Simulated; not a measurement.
# AlN: relaxing cell and atoms

Aim: for AlN, one run (relaxing cell and atoms).

The COD entry's cell or inner coordinates are ideal or old and differ from later refinements, so a difference from it is no clean test against experiment.

Program: an electronic-structure code. Level of theory: DFT r2SCAN, scalar-relativistic, plane waves, PAW. These are calculated values, not measurements.

**Experimental background.**

A printed reference work, monograph reports, for a bulk crystal of AlN: lattice constant a 3.11197 ± 0.00002 Å.

From “Self-assembly of well-separated AlN nanowires directly on sputtered metallic TiN films”, 2019, arxiv:1910.07391, for a bulk crystal of AlN: lattice constant c 4.9808 Å.

The runs below are set against these values where they give the same quantity.

## (1) The system as given

The structure is hexagonal, space group P6_3mc (No. 186). The conventional cell has a = 3.113 Å, b = 3.113 Å, c = 4.981 Å, α = 90.00°, β = 90.00°, γ = 120.00°. Al (site symmetry 3m) has 4 N at 1.89 Å in its first shell of neighbours. N (site symmetry 3m) is surrounded by 4 Al at 1.89 Å.

As a file:

```
Al N
1.0
     3.11300    0.00000    0.00000
    -1.55650    2.69594    0.00000
     0.00000    0.00000    4.98100
Al N
2 2
Direct
  0.33333 0.66667 0.00000
  0.66667 0.33333 0.50000
  0.33333 0.66667 0.38000
  0.66667 0.33333 0.88000
```

The structure rests on an entry of the Crystallography Open Database; cell or positions may have been set otherwise for this series.

## (2) Relaxing cell and atoms: AlN, no spin

The input, input.yaml:

```yaml
crystal:
  lattice:
    - [3.113, 0.0, 0.0]
    - [-1.5565, 2.695937082, 0.0]
    - [0.0, 0.0, 4.981]
  atoms:
    - { symbol: Al, position: [0.3333333333, 0.6666666667, 0.0] }
    - { symbol: Al, position: [0.6666666667, 0.3333333333, 0.5] }
    - { symbol: "N", position: [0.3333333333, 0.6666666667, 0.38] }
    - { symbol: "N", position: [0.6666666667, 0.3333333333, 0.88] }
scf:
  occupations: { method: gaussian, width: 0.02 }
output:
  forces: true
  stress: true
  eigenvalues: true
  write_density: true
  write_potential: true
  elf: true
  volumetric_format: npy
kpoints:
  mp_grid: { grid: [18, 18, 10] }
hamiltonian:
  xc: r2scan
relax:
  f_tol: 0.01
  adjacent_minimum: "off"
  cell: { stress_tol: 0.05 }
```

Command:

```console
dft run input.yaml --threads 2 --pin off --max-ram 6144MiB --backend cpu --events-out ev --progress --plain --runs-dir out
```

The program printed:

```text
Warning: RAYON_NUM_THREADS=2 ignored (pool sized by the plan → 2); use --threads N
Engine: dft, x86_64-unknown-linux-gnu
Pseudopotentials: kind: paw
Pseudopotential: Al, paw, valence charge 3, recommended cutoff 500 eV (meta_gga), Al.paw
Pseudopotential: N, paw, valence charge 5, recommended cutoff 500 eV (meta_gga), N.paw
Functional definition: r2SCAN
  parameter k0 = 0.174
  parameter k1 = 0.065
  parameter a1 = 4.9479
  exchange = r2scan_x(k0 = k0, k1 = k1, a1 = a1)
  correlation = r2scan_c
Crystal: 4 atoms, lattice volume = 41.803 Å³
Basis set: ecut = 500 eV, 1087 PW (Γ), exchange–correlation on 96×96×160 points (64 copies of the dense FFT grid, shifted against one another)
Bands: 12, of which v1, the nominal top of the filled ones, is band 8 counted from 1 (7 counted from 0)
Symmetry: 12 space group operations
Space group: P63mc (ITA 186), of the structure as read, at distance tolerance 3.5e-5 Å
k-points: 222 of 3240 (time reversal used)
Non-local potential: Al, projectors of the file, l = 0: 2, l = 1: 2, l = 2: 1
Non-local potential: N, projectors of the file, l = 0: 2, l = 1: 2, l = 2: 1
PAW form: soft (Blöchl's): semilocal exchange-correlation on the pseudo side does not see the compensation charge
PAW frozen core: Al, regenerated for the run's functional (the file was generated under x = pbe(κ = 0.804, μ = 0.2195149727645171), c = pbe(β = 0.06672455060314922))
PAW frozen core: N, regenerated for the run's functional (the file was generated under x = pbe(κ = 0.804, μ = 0.2195149727645171), c = pbe(β = 0.06672455060314922))
PAW one-centre angular grid: Al, 302 points (default); XC on 160 Gauss nodes
PAW one-centre angular grid: N, 302 points (default); XC on 160 Gauss nodes
Initial density: superposition of atomic densities (neutral atoms: chi_scale 0, normalization atom), corrected by the library's trained network
Initial wavefunctions: pseudopotential atomic-orbital guess
Functional: x = r2scan, c = r2scan; τ floored in thin density (d = 2e-4 eV/Å³)
SCF iter   1: F=—  HF=-1856.827324 eV  |F-HF|=—  |Δ(HF+E_count)|=         —  Δρ=6.55e-3  dr2=1.77e-2  dr2_τ=3.10e-1  ethr=1.77e-3  ⟨swp⟩=6.3  Hψ=18414  notcnv=0
preconditioner: auto → none  [insulator: Δε(μ)=4.763 eV  Ē_g=14.192 eV  σ=0.020 eV  W_gap=1.00  n_scr=2 (ndim 8)  ℏωp=23.0 eV  f_vac=0.000  D(μ)=0.00/eV (n_scr^D=0)  ε∞_Penn≈3.6]
SCF iter   2: F=—  HF=-1856.968974 eV  |F-HF|=—  |Δ(HF+E_count)|=   1.42e-1  Δρ=4.50e-3  dr2=3.82e-3  dr2_τ=2.95e-4  ethr=1.10e-4  ⟨swp⟩=3.0  Hψ=7942  notcnv=0
SCF iter   3: F=—  HF=-1856.968643 eV  |F-HF|=—  |Δ(HF+E_count)|=   3.31e-4  Δρ=6.80e-4  dr2=1.44e-4  dr2_τ=6.10e-5  ethr=2.39e-5  ⟨swp⟩=2.0  Hψ=3553  notcnv=0
SCF iter   4: F=—  HF=-1856.968630 eV  |F-HF|=—  |Δ(HF+E_count)|=   1.30e-5  Δρ=1.91e-4  dr2=1.61e-5  dr2_τ=9.41e-7  ethr=8.98e-7  ⟨swp⟩=2.0  Hψ=4177  notcnv=0
SCF iter   5: F=—  HF=-1856.968626 eV  |F-HF|=—  |Δ(HF+E_count)|=   4.16e-6  Δρ=4.46e-5  dr2=9.79e-7  dr2_τ=1.03e-7  ethr=1.01e-7  ⟨swp⟩=2.0  Hψ=4331  notcnv=0
SCF iter   6: F=—  HF=-1856.968626 eV  |F-HF|=—  |Δ(HF+E_count)|=   3.35e-8  Δρ=2.09e-5  dr2=2.17e-7  dr2_τ=4.15e-9  ethr=6.25e-10  ⟨swp⟩=9.0  Hψ=20078  notcnv=0
SCF iter   7: F=-1856.968626 eV  HF=-1856.968626 eV  |F-HF|=9.07e-9  |Δ(HF+E_count)|=   2.04e-8  Δρ=5.88e-6  dr2=1.71e-8  dr2_τ=3.93e-10  ethr=6.25e-10  ⟨swp⟩=7.0  Hψ=13626  notcnv=0
SCF 1 converged in 7 iterations: F = -1856.968626 eV  dr2 = 1.71e-8
relax step   1: F+E_penalty+E_count = -1856.96862554 eV  Δ(F+E_penalty+E_count) = +0.000e0 eV  max|allowed force component| = 1.222e-1 eV/Å  Δτ_max = 0.0000 Å  P = -0.923 GPa  Ω = 41.803 Å³  (7 SCF iters, dr2 threshold 1.00e-7 eV, accepted)
Crystal: 4 atoms, lattice volume = 41.707 Å³
Initial density: handed on by an earlier stage of this run
Initial wavefunctions: those handed on with the density
iter 1 solved again at ethr=8.69e-7 eV; its pass at ethr=3.10e-3 eV (dr2=1.39e-4 eV) is discarded
SCF iter   1: F=—  HF=-1856.969661 eV  |F-HF|=—  |Δ(HF+E_count)|=         —  Δρ=5.68e-4  dr2=1.45e-4  dr2_τ=9.91e-5  ethr=8.69e-7  ⟨swp⟩=1.5  Hψ=16985  notcnv=0
preconditioner: auto → none  [insulator: Δε(μ)=4.880 eV  Ē_g=14.164 eV  σ=0.020 eV  W_gap=1.00  n_scr=2 (ndim 8)  ℏωp=23.0 eV  f_vac=0.000  D(μ)=0.00/eV (n_scr^D=0)  ε∞_Penn≈3.6]
SCF iter   2: F=—  HF=-1856.969652 eV  |F-HF|=—  |Δ(HF+E_count)|=   8.98e-6  Δρ=2.05e-4  dr2=1.01e-5  dr2_τ=4.98e-6  ethr=8.69e-7  ⟨swp⟩=2.0  Hψ=4325  notcnv=0
SCF iter   3: F=—  HF=-1856.969650 eV  |F-HF|=—  |Δ(HF+E_count)|=   1.62e-6  Δρ=7.04e-5  dr2=1.51e-6  dr2_τ=1.42e-7  ethr=6.30e-8  ⟨swp⟩=2.2  Hψ=4079  notcnv=0
SCF iter   4: F=-1856.969650 eV  HF=-1856.969650 eV  |F-HF|=6.12e-8  |Δ(HF+E_count)|=   7.56e-8  Δρ=2.99e-5  dr2=2.61e-7  dr2_τ=8.50e-9  ethr=2.50e-9  ⟨swp⟩=9.1  Hψ=19776  notcnv=0
SCF 2 converged in 4 iterations: F = -1856.969650 eV  dr2 = 2.61e-7
relax step   2: F+E_penalty+E_count = -1856.96964989 eV  Δ(F+E_penalty+E_count) = -1.024e-3 eV  max|allowed force component| = 9.063e-2 eV/Å  Δτ_max = 0.0008 Å  P = -0.446 GPa  Ω = 41.707 Å³  energy of the carried Pulay correction = +2.300e-5 eV  (4 SCF iters, dr2 threshold 4.00e-7 eV, accepted)
Crystal: 4 atoms, lattice volume = 41.672 Å³
iter 1 solved again at ethr=8.74e-7 eV; its pass at ethr=3.10e-3 eV (dr2=1.40e-4 eV) is discarded
SCF iter   1: F=—  HF=-1856.970211 eV  |F-HF|=—  |Δ(HF+E_count)|=         —  Δρ=5.69e-4  dr2=1.50e-4  dr2_τ=5.98e-4  ethr=8.74e-7  ⟨swp⟩=2.5  Hψ=18284  notcnv=0
preconditioner: auto → none  [insulator: Δε(μ)=4.859 eV  Ē_g=14.169 eV  σ=0.020 eV  W_gap=1.00  n_scr=2 (ndim 8)  ℏωp=23.0 eV  f_vac=0.000  D(μ)=0.00/eV (n_scr^D=0)  ε∞_Penn≈3.6]
SCF iter   2: F=—  HF=-1856.970166 eV  |F-HF|=—  |Δ(HF+E_count)|=   4.56e-5  Δρ=2.33e-4  dr2=1.95e-5  dr2_τ=1.30e-6  ethr=8.74e-7  ⟨swp⟩=2.8  Hψ=4449  notcnv=0
SCF iter   3: F=—  HF=-1856.970166 eV  |F-HF|=—  |Δ(HF+E_count)|=   2.78e-8  Δρ=8.87e-5  dr2=2.35e-6  dr2_τ=4.84e-7  ethr=1.22e-7  ⟨swp⟩=2.4  Hψ=4151  notcnv=0
SCF iter   4: F=-1856.970166 eV  HF=-1856.970166 eV  |F-HF|=3.51e-8  |Δ(HF+E_count)|=   1.12e-7  Δρ=3.20e-5  dr2=2.00e-7  dr2_τ=2.12e-8  ethr=2.50e-9  ⟨swp⟩=9.5  Hψ=19924  notcnv=0
SCF 3 converged in 4 iterations: F = -1856.970166 eV  dr2 = 2.00e-7
relax step   3: F+E_penalty+E_count = -1856.97016573 eV  Δ(F+E_penalty+E_count) = -5.158e-4 eV  max|allowed force component| = 2.045e-2 eV/Å  Δτ_max = 0.0035 Å  P = -0.318 GPa  Ω = 41.672 Å³  energy of the carried Pulay correction = +3.132e-5 eV  (4 SCF iters, dr2 threshold 4.00e-7 eV, accepted)
Crystal: 4 atoms, lattice volume = 41.629 Å³
iter 1 solved again at ethr=3.40e-7 eV; its pass at ethr=3.10e-3 eV (dr2=5.43e-5 eV) is discarded
SCF iter   1: F=—  HF=-1856.970426 eV  |F-HF|=—  |Δ(HF+E_count)|=         —  Δρ=4.35e-4  dr2=6.63e-5  dr2_τ=3.57e-5  ethr=3.40e-7  ⟨swp⟩=2.0  Hψ=18059  notcnv=0
preconditioner: auto → none  [insulator: Δε(μ)=4.877 eV  Ē_g=14.179 eV  σ=0.020 eV  W_gap=1.00  n_scr=2 (ndim 8)  ℏωp=23.0 eV  f_vac=0.000  D(μ)=0.00/eV (n_scr^D=0)  ε∞_Penn≈3.6]
SCF iter   2: F=—  HF=-1856.970422 eV  |F-HF|=—  |Δ(HF+E_count)|=   3.47e-6  Δρ=1.84e-4  dr2=8.25e-6  dr2_τ=1.01e-6  ethr=3.40e-7  ⟨swp⟩=2.1  Hψ=4084  notcnv=0
SCF iter   3: F=—  HF=-1856.970421 eV  |F-HF|=—  |Δ(HF+E_count)|=   1.28e-6  Δρ=6.19e-5  dr2=1.36e-6  dr2_τ=3.05e-7  ethr=5.16e-8  ⟨swp⟩=2.7  Hψ=4418  notcnv=0
SCF iter   4: F=-1856.970421 eV  HF=-1856.970421 eV  |F-HF|=9.64e-9  |Δ(HF+E_count)|=   2.29e-7  Δρ=9.26e-6  dr2=1.65e-8  dr2_τ=2.61e-9  ethr=2.50e-9  ⟨swp⟩=8.9  Hψ=19682  notcnv=0
SCF 4 converged in 4 iterations: F = -1856.970421 eV  dr2 = 1.65e-8
relax step   4: F+E_penalty+E_count = -1856.97042097 eV  Δ(F+E_penalty+E_count) = -2.552e-4 eV  max|allowed force component| = 4.504e-3 eV/Å  Δτ_max = 0.0003 Å  P = -0.072 GPa  Ω = 41.629 Å³  energy of the carried Pulay correction = +4.171e-5 eV  (4 SCF iters, dr2 threshold 4.00e-7 eV, accepted)
Crystal: 4 atoms, lattice volume = 41.614 Å³
iter 1 solved again at ethr=2.06e-8 eV; its pass at ethr=3.10e-3 eV (dr2=3.30e-6 eV) is discarded
SCF iter   1: F=—  HF=-1856.970433 eV  |F-HF|=—  |Δ(HF+E_count)|=         —  Δρ=9.00e-5  dr2=3.55e-6  dr2_τ=1.77e-6  ethr=2.06e-8  ⟨swp⟩=2.7  Hψ=18178  notcnv=0
preconditioner: auto → none  [insulator: Δε(μ)=4.880 eV  Ē_g=14.180 eV  σ=0.020 eV  W_gap=1.00  n_scr=2 (ndim 8)  ℏωp=23.0 eV  f_vac=0.000  D(μ)=0.00/eV (n_scr^D=0)  ε∞_Penn≈3.6]
SCF iter   2: F=—  HF=-1856.970433 eV  |F-HF|=—  |Δ(HF+E_count)|=   7.57e-8  Δρ=3.45e-5  dr2=2.86e-7  dr2_τ=1.07e-7  ethr=2.06e-8  ⟨swp⟩=2.0  Hψ=4321  notcnv=0
SCF iter   3: F=-1856.970433 eV  HF=-1856.970433 eV  |F-HF|=1.36e-8  |Δ(HF+E_count)|=   5.34e-8  Δρ=1.18e-5  dr2=4.57e-8  dr2_τ=4.79e-9  ethr=4.78e-10  ⟨swp⟩=7.7  Hψ=14448  notcnv=0
SCF 5 converged in 3 iterations: F = -1856.970433 eV  dr2 = 4.57e-8
relax step   5: F+E_penalty+E_count = -1856.97043289 eV  Δ(F+E_penalty+E_count) = -1.192e-5 eV  max|allowed force component| = 3.677e-5 eV/Å  Δτ_max = 0.0000 Å  P = -0.003 GPa  Ω = 41.614 Å³  energy of the carried Pulay correction = +4.523e-5 eV  (3 SCF iters, dr2 threshold 7.64e-8 eV, accepted)
Initial wavefunctions: pseudopotential atomic-orbital guess (no wavefunctions were taken with the density)
iter 1 solved again at ethr=5.80e-9 eV; its pass at ethr=3.10e-3 eV (dr2=9.28e-7 eV) is discarded
SCF iter   1: F=—  HF=-1856.970386 eV  |F-HF|=—  |Δ(HF+E_count)|=         —  Δρ=1.45e-5  dr2=4.83e-8  dr2_τ=1.66e-8  ethr=5.80e-9  ⟨swp⟩=3.5  Hψ=26649  notcnv=0
SCF iter   2: F=—  HF=-1856.970386 eV  |F-HF|=—  |Δ(HF+E_count)|=   1.33e-9  Δρ=7.56e-6  dr2=8.82e-9  dr2_τ=2.40e-9  ethr=3.02e-10  ⟨swp⟩=2.1  Hψ=4473  notcnv=0
SCF iter   3: F=—  HF=-1856.970386 eV  |F-HF|=—  |Δ(HF+E_count)|=   3.04e-9  Δρ=2.52e-6  dr2=2.69e-9  dr2_τ=4.27e-10  ethr=5.51e-11  ⟨swp⟩=2.0  Hψ=3960  notcnv=0
SCF iter   4: F=-1856.970386 eV  HF=-1856.970386 eV  |F-HF|=1.05e-11  |Δ(HF+E_count)|=  5.35e-10  Δρ=3.25e-7  dr2=1.82e-11  dr2_τ=2.79e-12  ethr=1.00e-12  ⟨swp⟩=4.1  Hψ=13176  notcnv=0
SCF 6 converged in 4 iterations: F = -1856.970386 eV  dr2 = 1.82e-11
relax step   6: F+E_penalty+E_count = -1856.97038565 eV  Δ(F+E_penalty+E_count) = +4.724e-5 eV  max|allowed force component| = 6.412e-5 eV/Å  Δτ_max = 0.0000 Å  P = -0.001 GPa  Ω = 41.614 Å³  stress off target by 2.15e-3 GPa  SCF on the basis re-selected at this cell (its energy is not comparable with the rows above)  (4 SCF iters)
basis re-selected at this cell: Δ(F+E_penalty+E_count) = +4.724e-5 eV, ΔP = +0.001 GPa vs the last step (what re-selecting the basis moved, of the pressure what is left beyond the Pulay correction that the steps carried, after the strain that the cell walked since its last selection, with what the two solves' SCF thresholds leave and, on support functions, any second-order correction that the steps lacked; it is no measure of the basis error at this ecutwfc). This SCF's stress stands 2.15e-3 GPa from its target on what of the cell is left free (relax.cell.stress_tol is 5.00e-2 GPa) and its largest allowed force component is 6.41e-5 eV/Å (relax.f_tol is 1.00e-2 eV/Å): within both
SCF converged after 4 iterations
Free energy (F): -1856.970386 eV
Harris-Foulkes:  -1856.970386 eV  (|F-HF|=1.05e-11)
Internal energy: -1856.970386 eV  (E = F + TS)
E sigma→0 (E₀):  -1856.970386 eV
Fermi energy:    9.368317 eV
--- Per-component energies (eV) ---
  E_band       = 23.143845
  E_kinetic    = 321.365256
  E_local      = -448.704108  (includes V_loc(G=0)·N_el)
  E_nonlocal   = 108.522158
  E_hartree    = 157.351929
  E_xc         = -197.823910
  E_vxc        = -238.488520  (∫ρ·V_xc dr)
  E_paw        = -1204.935492  (= ΣΔE_a)
  E_vpaw       = -47.057885  (= ΣTr[D̂ρ^β])
  E_aug_tail   = 0.000038  (compensation charges beyond the density's cutoff)
  E_vtau       = 12.803054  (kinetic-family band-sum trace: ∫τ·v_τ [+ j·A + Jᵃ·Aᵃ] dr)
  E_ewald      = -592.566911
  E_core_change = -0.179345  (= ΣΔE_core)
  E_smearing   = -0.000000  (= −TS)
  E_closure    = -0.000000  (closes the sum)
  Σ components = -1856.970386   (vs F -1856.970386, Δ=0.00e0)
--- Forces (eV/Å), atoms counted from 1 ---
  atom   1  Al     0.00000000    -0.00000000    -0.00013483
  atom   2  Al    -0.00000000     0.00000000    -0.00013483
  atom   3  N     -0.00000000     0.00000000    -0.00000659
  atom   4  N      0.00000000    -0.00000000    -0.00000659
  max |Σ_I F_I| component: 2.83e-4 eV/Å
--- Stress (GPa, compression-positive) ---
       -0.001030       0.000000      -0.000000
        0.000000      -0.001030      -0.000000
       -0.000000      -0.000000      -0.002150
  P = ⅓ Tr σ = -0.0014 GPa (-0.014 kbar)
--- Band table (eV; the first three rows and the last of 222) ---
  k-point 0: bands = ["-9.0531", "-6.9389", "0.8598", "6.0428", "6.0428", "6.7053", "6.7053", "6.9286", "11.8080", "14.4551", "18.5289", "18.9809"]
  k-point 1: bands = ["-9.0144", "-7.0131", "0.9957", "6.0581", "6.0581", "6.6882", "6.6882", "6.6980", "12.0014", "14.4790", "18.4573", "18.9619"]
  k-point 2: bands = ["-8.8998", "-7.2174", "1.3836", "6.1028", "6.1028", "6.1029", "6.6387", "6.6387", "12.4840", "14.5324", "18.2795", "18.9354"]
  k-point 221: bands = ["-6.5481", "-6.5481", "2.0597", "2.0597", "3.0078", "3.0078", "6.1151", "6.1151", "15.0785", "15.0785", "15.5719", "15.5719"]
--- Relaxed structure (5 steps of the walk, 5 accepted, 1 SCFs on fresh bases) ---
  F+E_penalty+E_count = -1856.97038565 eV   max|allowed force component| = 6.412e-5 eV/Å   (the final SCF, on the basis selected at the relaxed cell)
  cell:  # Å, volume = 41.6142 Å³
    - [3.1067342425973488, 2.318796049114779e-19, -3.7429144719079606e-34]
    - [-1.5533671212986744, 2.6905107768963115, 5.860945256710548e-34]
    - [-5.988903624962322e-34, 7.370958307645936e-34, 4.978548046859145]
  atoms:
    - { symbol: Al, position: [0.33333333333333326, 0.6666666666666665, -0.0008059871646029903] }
    - { symbol: Al, position: [0.6666666666666666, 0.33333333333333326, 0.49919401283539705] }
    - { symbol: N, position: [0.33333333333333326, 0.6666666666666665, 0.38080598716460295] }
    - { symbol: N, position: [0.6666666666666666, 0.33333333333333326, 0.8808059871646031] }
```

It took 39 s on 2 threads of AMD EPYC 9R14 (Zen 4), shared host; peak memory 0.65 GiB.

The steps of the relaxation:

```csv
step,energy from step 1 (eV/cell),largest force component (eV/Å),pressure (GPa),volume (Å³)
1,0.0000,0.1222,-0.92,41.80
2,-0.0010,0.0906,-0.45,41.71
3,-0.0015,0.0205,-0.32,41.67
4,-0.0018,0.0045,-0.07,41.63
5,-0.0018,0.0000,0.00,41.61
6,-0.0018,0.0001,0.00,41.61
```

Step 1 is the start. Step 6 repeats the geometry before it on a plane-wave basis chosen anew for that cell, so its energy need not be comparable with the rows above.

|  | before | after | change |
| --- | --- | --- | --- |
| a (Å) | 3.113 | 3.107 | -0.2 % |
| b (Å) | 3.113 | 3.107 | -0.2 % |
| c (Å) | 4.981 | 4.979 | 0.0 % |
| volume (Å³/atom) | 10.45 | 10.40 | -0.5 % |
| shortest distance (Å) | 1.893 | 1.888 | -0.3 % |
| space group (0.01 Å) | P6_3mc | P6_3mc | same |

Forces and stress were held to the start's 12 operations: a distortion of lower symmetry was not tested.

Density in a lattice plane of the grid's cell (edges 3.11 and 4.98 Å, at 0.333 of the third edge), which holds Al and N.

Values in e/Å³, 12 rows by 8 columns:
```
0.43 0.18 0.23 0.62 2.03 3.53 3.33 1.36
0.35 0.15 0.18 0.52 1.82 3.42 3.12 1.20
0.20 0.09 0.11 0.29 0.79 1.51 1.30 0.57
0.13 0.08 0.09 0.16 0.32 0.48 0.44 0.26
0.16 0.16 0.16 0.17 0.13 0.10 0.11 0.15
0.30 0.35 0.34 0.28 0.11 0.06 0.06 0.16
0.43 0.54 0.53 0.39 0.18 0.07 0.08 0.24
0.35 0.48 0.46 0.32 0.19 0.11 0.13 0.22
0.20 0.27 0.26 0.18 0.12 0.09 0.10 0.13
0.13 0.15 0.15 0.12 0.11 0.11 0.11 0.11
0.16 0.12 0.13 0.18 0.27 0.35 0.33 0.24
0.30 0.15 0.18 0.40 0.90 1.54 1.36 0.69
```
Columns run along the first of these edges and rows up along the second, over one cell in 8 and 12 even steps from the bottom left corner. Atoms in the plane (fractional): Al at (0.67, 0.50), N at (0.67, 0.88).

ELF in the same plane.

Ten even steps from '0' (0.01) to '9' (0.87):
```
84126899866899
85226899512699
74125898523799
63114789878898
42013589999987
21001368999975
11001135777642
12222111000011
45555410000002
77777630000015
88888851000026
88888862000047
78887763100146
67777642100135
46665421000113
24443210000001
12221111121111
21111234555543
42012577888876
73115899999999
```
Columns run along the first of these edges and rows up along the second, over one cell in 14 and 20 even steps from the bottom left corner. Atoms in the plane (fractional): Al at (0.67, 0.50), N at (0.67, 0.88).

Both are smooth fields of the valence electrons: close to the nuclei they are not physical.

The highest ELF values outside the cores: 0.89 on the N–Al line, 0.8 Å from N.

## (3) Results

```
step  volume (Å³/atom)  pressure (GPa)  energy (eV)  gap on the mesh (eV)  time
   2             10.40             0.0    -1856.970                  4.88  39 s
```

| quantity | value |
| --- | --- |
| relaxed cell, step 2 | a = 3.107 Å, b = 3.107 Å, c = 4.979 Å, α = 90.00°, β = 90.00°, γ = 120.00° |

In words: A measured lattice constant a of AlN is 3.11197 Å (a printed reference work, monograph); the calculated 3.107 Å misses it by -0.2 %. A measured lattice constant c of AlN is 4.9808 Å (quoted in “Self-assembly of well-separated AlN nanowires directly on sputtered metallic TiN films”, 2019, arxiv:1910.07391); the calculated 4.979 Å misses it by 0.0 %. That is the cell relaxed with r2SCAN, without thermal expansion or zero-point motion.

The gaps are Kohn-Sham values of a semilocal functional, not quasiparticle or optical gaps. Such gaps usually fall short of the measured ones.
